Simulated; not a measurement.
# COS: harmonic frequencies at the relaxed geometry in Python

At which frequencies does COS vibrate? Wanted for COS: harmonic frequencies at the relaxed geometry. SMILES: O=C=S.

Computed with the Python package of the program. Level of theory: B3LYP/cc-pVDZ.

**Measured values to compare with.**

Microwave absorption spectroscopy gives ground-state bond lengths of $116 \pm 2$ pm for O–C and $156 \pm 3$ pm for C–S, quoted from earlier work [4]. These margins are unusually wide for microwave work on so small a molecule.

Laser-induced electron diffraction images the molecule within femtoseconds of ionization. For a cold beam of nearly pure ground-state OCS, a fit of scattering theory to the data gives $115 \pm 3$ pm for O–C and $155 \pm 4$ pm for C–S [4]. Both agree with the microwave values within the uncertainties. Freeing the O–S distance in the fit gives 270 pm, which the source takes as a linear molecule without sign of stretching [4].

Infrared spectroscopy of ices gives band positions for OCS in condensed surroundings. The C–O stretch lies at $2049\ \mathrm{cm^{-1}}$ in solid OCS on compact amorphous solid water at 10 K [2], and near $2040\ \mathrm{cm^{-1}}$ for OCS formed in irradiated CO:H$_2$S ice at 6 and 25 K [3]. In irradiated $^{13}$C$^{18}$O:CS$_2$ ice at 7 K, $^{18}$O$^{13}$CS is clearly identified at $1955\ \mathrm{cm^{-1}}$, whereas the $^{18}$OCS feature at $2009\ \mathrm{cm^{-1}}$ overlaps with C$_3$S$_2$ bands [3]. A band at $860\ \mathrm{cm^{-1}}$, seen when OCS and H atoms are codeposited on the water ice at 10 K, is assigned to the C–S stretch [2]. A harmonic calculation on the free molecule should place the C–O stretch higher, because anharmonicity lowers the fundamental by roughly $30\ \mathrm{cm^{-1}}$ and the ice lowers it further.

Infrared measurements in liquid argon give complexation enthalpies, from which energies for the isolated tetrel-bonded complexes are derived with large computed solvation, thermal and zero-point corrections: $-14.1 \pm 0.9$ kJ/mol with trimethylamine and $-13.6 \pm 1.2$ kJ/mol with dimethyl ether [1]. The difference lies within the uncertainties.

The experimental dipole moment, quoted from earlier work, is 0.715 D, described as pointing from O to S [1].

Sources

[1] "A Combined Experimental/Quantum-Chemical Study of Tetrel, Pnictogen, and Chalcogen Bonds of Linear Triatomic Molecules" (2021, doi:10.3390/molecules26226767)
[2] "Successive H-atom addition to solid OCS on compact amorphous solid water" (2021, arXiv:2109.02296)
[3] "Ice origins of OCS and chemistry of CS2-bearing ice mantles" (2024, arXiv:2410.07736)
[4] "Atomic-resolution imaging of carbonyl sulfide by laser-induced electron diffraction" (2019, arXiv:1905.03541)

The values used for the comparison:

From a printed reference work (data compilation), for the gas of COS: rotational constant 0.202857 cm⁻¹.

The session ends by setting its results against them.

## 1. Starting point

Bond lengths: O1–C2 1.176 Å, C2–S3 1.798 Å. Angles: O1–C2–S3 180.0°.

Input file cos.xyz:

```xyz
3

O    -1.38280    0.04080    0.00000
C    -0.20740    0.00610    0.00000
S     1.59020   -0.04690    0.00000
```

## 2. The code

Contents of freq.py:

```python
'''Harmonic frequencies of COS at its relaxed geometry.'''

import logging
import sys

import dft as az
import numpy as np

logging.basicConfig(stream=sys.stdout, format='[%(levelname)s] %(message)s')
log = logging.getLogger('run')
log.setLevel(logging.INFO)

SETTINGS = {
    'basis': 'cc-pVDZ',
    'xc': 'b3lyp',
}

cos = az.Crystal.molecule_from_extxyz('cos.xyz')

calculation = cos.calculation().basis(gaussian=SETTINGS['basis']).functional(SETTINGS['xc'])
symbols = [site.symbol for site in cos.cartesian_sites]
start = np.array([site.position_ang for site in cos.cartesian_sites], dtype=float)
data = calculation.relax(force_tolerance=0.003).run().report
end = np.array(data['positions_ang'])

log.info('final positions (A) and the move of each atom')
for symbol, xyz, old in zip(symbols, end, start):
    log.info(f'{symbol:2s} {xyz[0]:10.5f} {xyz[1]:10.5f} {xyz[2]:10.5f}   {np.linalg.norm(xyz - old):7.4f}')

# same settings at the minimum
minimum = az.Crystal.molecule()
for symbol, place in zip(symbols, end):
    minimum = minimum.atom(symbol, place.tolist())
vibrating = minimum.calculation()
vibrating = vibrating.basis(gaussian=SETTINGS['basis'])
vibrating = vibrating.functional(SETTINGS['xc'])
vibrating = vibrating.phonons(temperatures=(200, 600, 100))
vib = vibrating.run().report['vibrations']
sums = vib['harmonic_sums']
modes = [m['omega_inv_cm'] for m in sums['modes_at_gamma'] if m['rigid_motion'] == 'no']
for number, w in enumerate(modes, start=1):
    log.info(f'mode {number:2d} {w:9.1f} 1/cm {w / 8065.544 * 1000:8.2f} meV')
print('imaginary modes:', sum(w < 0 for w in modes), ' zero-point energy:', round(sums['zero_point_energy_ev'], 4), 'eV')
log.info('T (K)   F_vib (eV)   S_vib (meV/K)   C_vib (meV/K)')
for row in zip(sums['temperatures_k'], sums['vibrational_free_energy_ev'], vib['entropy_ev_per_k'], vib['heat_capacity_ev_per_k']):
    log.info(f'{row[0]:6.1f} {row[1]:11.4f} {1000 * row[2]:13.4f} {1000 * row[3]:15.4f}')
```

## 3. The run

The run is started by

```console
$ python freq.py
```

Standard output:

```text
[INFO] final positions (A) and the move of each atom
[INFO] O    -1.30127    0.03839   -0.00000    0.0816
[INFO] C    -0.13877    0.00409    0.00000    0.0687
[INFO] S     1.44004   -0.04248   -0.00000    0.1502
[INFO] mode  1     517.3 1/cm    64.14 meV
[INFO] mode  2     517.3 1/cm    64.14 meV
[INFO] mode  3     871.8 1/cm   108.08 meV
[INFO] mode  4    2119.1 1/cm   262.74 meV
imaginary modes: 0  zero-point energy: 0.2495 eV
[INFO] T (K)   F_vib (eV)   S_vib (meV/K)   C_vib (meV/K)
[INFO]  200.0      0.2487        0.0213          0.0671
[INFO]  300.0      0.2446        0.0611          0.1298
[INFO]  400.0      0.2363        0.1047          0.1729
[INFO]  500.0      0.2238        0.1467          0.2033
[INFO]  600.0      0.2071        0.1859          0.2265
```

Run time: 30 s. Hardware: 1 thread of Intel Xeon Platinum 8488C (Sapphire Rapids), shared host; peak memory 0.18 GiB.

## 4. The runs side by side

The 2 runs, in the order started:

```csv
run,kind of run,energy from run 1 (eV),SCF cycles in all,CPU time (s)
1,relaxation,0.0000,63,10
2,phonons,0.0000,142,19
```

## 5. How the relaxation of run 1 went

The steps of the relaxation:

| step | energy from step 1 (eV) | largest force component (eV/Å) |
| --- | --- | --- |
| 1 | 0.0000 | 5.3488 |
| 2 | -0.5705 | 3.7194 |
| 3 | -0.6287 | 3.8447 |
| 4 | -0.7516 | 0.1194 |
| 5 | -0.7517 | 0.0112 |
| 6 | -0.7517 | 0.0002 |

Step 1 is the start.

Before: Bond lengths: O1–C2 1.176 Å, C2–S3 1.798 Å. Angles: O1–C2–S3 180.0°.

After: Bond lengths: O1–C2 1.163 Å, C2–S3 1.580 Å. Angles: O1–C2–S3 180.0°.

## 6. Vibrations

Frequencies (cm⁻¹; negative: imaginary): 517, 517, 872, 2119.

## 7. What came out

```
                             quantity        value
                        runs compared            2
     moves of the relaxation of run 1            5
               energy gained in run 1     0.752 eV
last largest force component of run 1  0.0002 eV/Å
                    highest frequency    2119 cm⁻¹
                      imaginary modes            0
                    zero-point energy     0.250 eV
```

What this shows: The relaxed geometry gives a rotational constant B of 0.19966 cm⁻¹ for the commonest isotopes; measured is 0.202857 cm⁻¹ (a printed reference work (data compilation)), a miss of -1.6 %. Measured constants hold zero-point motion. Run 1: After 5 moves the largest shift is 0.150 Å, of atom 3 (S). All frequencies are real, so the geometry is a minimum. Harmonic values run a few per cent above measured fundamentals as a rule. The frequencies are harmonic and unscaled, in a modest basis. b3lyp holds the VWN-RPA fit, as in Gaussian; the form of ORCA and Turbomole is b3lyp5.
